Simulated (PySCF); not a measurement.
**SO3 (sulfur trioxide): B3LYP/aug-cc-pVTZ**

Aim: the vertical ionisation energy of SO3 (sulfur trioxide) at B3LYP/aug-cc-pVTZ, from 2 runs. Input form: a Python script.

The calculation is run with PySCF 2.14.0.

**Experimental background.**

Sulfur trioxide, SO₃, free molecule

The free SO₃ molecule is planar with D₃h symmetry, its three equivalent S–O bonds having strong multiple-bond character and a length of 1.4198 Å from infrared spectroscopy, a compiled value [8]. Removing one oxygen atom to leave SO₂ takes 342.7 kJ/mol in a reference compilation [7]. A static well depth exceeds the zero-kelvin dissociation energy by roughly 14 kJ/mol, the zero-point energy lost when the bond breaks.

For formation of the gas from the elements, reference works give enthalpies of −94.6 kcal/mol at 298.16 K [1], −94.39 kcal/mol at 298.15 K [2] and −395.4 kJ/mol [3]; these agree to within about 1 kJ/mol. The compiled standard molar entropy of the gas is 256.65 J/(mol K) at 298.15 K [4].

The electrons are firmly held, with a compiled first ionisation energy of 12.82 eV [6]. The oxygen atoms are only weakly basic: the compiled proton affinity is 588.3 kJ/mol [5], well below that of water.

The asymmetric stretch ν₃ is represented by an infrared band at 1396 cm⁻¹, assigned to SO₃ in an SO₂-containing mixed ice irradiated with soft X-rays at 50 K [9]. The same table also lists the band for unirradiated ice at 90 K [9], which makes its assignment to an irradiation product uncertain. It belongs in any case to a molecule in ice, and is a poor reference for the free molecule.

Sources

[1] a printed reference work, on thermodynamic properties and molecular dipole moments tables
[2] a printed reference work, on heats and free energies of formation of compounds
[3] a printed reference work, on standard thermodynamic properties of inorganic and organic substances
[4] a printed reference work, on thermochemical data of inorganic oxides and sulfates
[5] a printed reference work, on gas-phase proton affinities of small molecules
[6] a printed reference work, on ionisation energies of gas-phase atoms and small molecules
[7] a printed reference work, on melting points, boiling points and bond dissociation energies
[8] a printed reference work, on gas-phase molecular structures of inorganic molecules
[9] "The effect of broadband soft X-rays in SO2-containing ices: Implication on the photochemistry of ices towards young stellar objects" (2015, arXiv:1509.00237)

This is context; the session makes no direct comparison.

## 1. The system as given

The species is SO3 (4 atoms), meant as a singlet with charge 0. SMILES: `O=S(=O)=O`. The shape is that of a GFN2-xTB optimisation.

Bond lengths: O1–S2 1.418 Å, S2–O3 1.418 Å, S2–O4 1.418 Å. Angles: O1–S2–O3 120.0°, O1–S2–O4 120.0°, O3–S2–O4 120.0°.

## 2. A single-point energy at B3LYP/aug-cc-pVTZ

Input file input.py:

```python
from pyscf import gto, dft

mol = gto.M(
    atom=[
    ('O', (-1.120230, -0.683760, 0.536200)),
    ('S', (0.000050, -0.000150, -0.000380)),
    ('O', (1.307630, -0.327510, 0.440320)),
    ('O', (-0.187450, 1.011420, -0.976150)),
],
    basis='aug-cc-pvtz',
    max_memory=1860,
    verbose=3,
)

mf = dft.RKS(mol)
mf.xc = 'b3lyp'
mf.grids.level = 4
mf.conv_tol = 1e-10
mf.kernel()
if not mf.converged:
    mf = mf.newton().run(mf.mo_coeff, mf.mo_occ)

e_final = mf.e_tot
print('E(%s) = %.9f' % ('B3LYP', e_final))
```

On the command line:

```
OMP_NUM_THREADS=1 python input.py
```

Output:

```text
converged SCF energy = -623.922563313494
E(B3LYP) = -623.922563313
```

Run time: 46 s. Hardware: 1 thread of Arm Neoverse N1, shared host; peak memory 1.8 GiB.

## 3. The doublet cation, same level

Input file calc.py:

```python
from pyscf import gto, dft

mol = gto.M(
    atom='O -1.120230 -0.683760 0.536200; S 0.000050 -0.000150 -0.000380; O 1.307630 -0.327510 0.440320; O -0.187450 1.011420 -0.976150',
    verbose=3,
    spin=1,
    charge=1,
    basis='aug-cc-pvtz',
    max_memory=1860,
)

ks = dft.UKS(mol, xc='b3lyp')
ks.grids.level = 4
ks.conv_tol = 1e-10
ks.kernel()
if not ks.converged:
    ks = ks.newton().run(ks.mo_coeff, ks.mo_occ)

etot = ks.e_tot
print(f'total energy: {etot:.8f} hartree')
```

On the command line:

```
OMP_NUM_THREADS=1 python calc.py
```

Output:

```text
WARN: HOMO -0.415479949271324 >= LUMO -0.415479949271319

converged SCF energy = -623.453053793387  <S^2> = 0.76123425  2S+1 = 2.0112029
total energy: -623.45305379 hartree
```

It took 95 s on 1 thread of Arm Neoverse N1, shared host; peak memory 1.8 GiB.

## 4. Results

At B3LYP/aug-cc-pVTZ:

```
                                          quantity          value
                         singlet SO3: total energy  -623.92256 Eh
                        singlet SO3: dipole moment         0.00 D
                          singlet SO3: HOMO energy       -9.83 eV
                          singlet SO3: LUMO energy       -2.89 eV
                        singlet SO3: HOMO–LUMO gap        6.94 eV
                      doublet cation: total energy  -623.45305 Eh
doublet cation: HOMO energy (highest over α and β)      -19.27 eV
 doublet cation: LUMO energy (lowest over α and β)      -15.76 eV
                              doublet cation: ⟨S²⟩          0.761
vertical ionisation energy (to the doublet cation)      12.776 eV
```

What this shows: The vertical ionisation energy comes to 12.78 eV (295 kcal/mol). −ε(HOMO) before ionisation, 9.83 eV, is 2.95 eV below this ionisation energy. Mulliken charges (singlet SO3) run from -0.55 on O1 to +1.66 on S2; in a basis this large or diffuse they mean little.
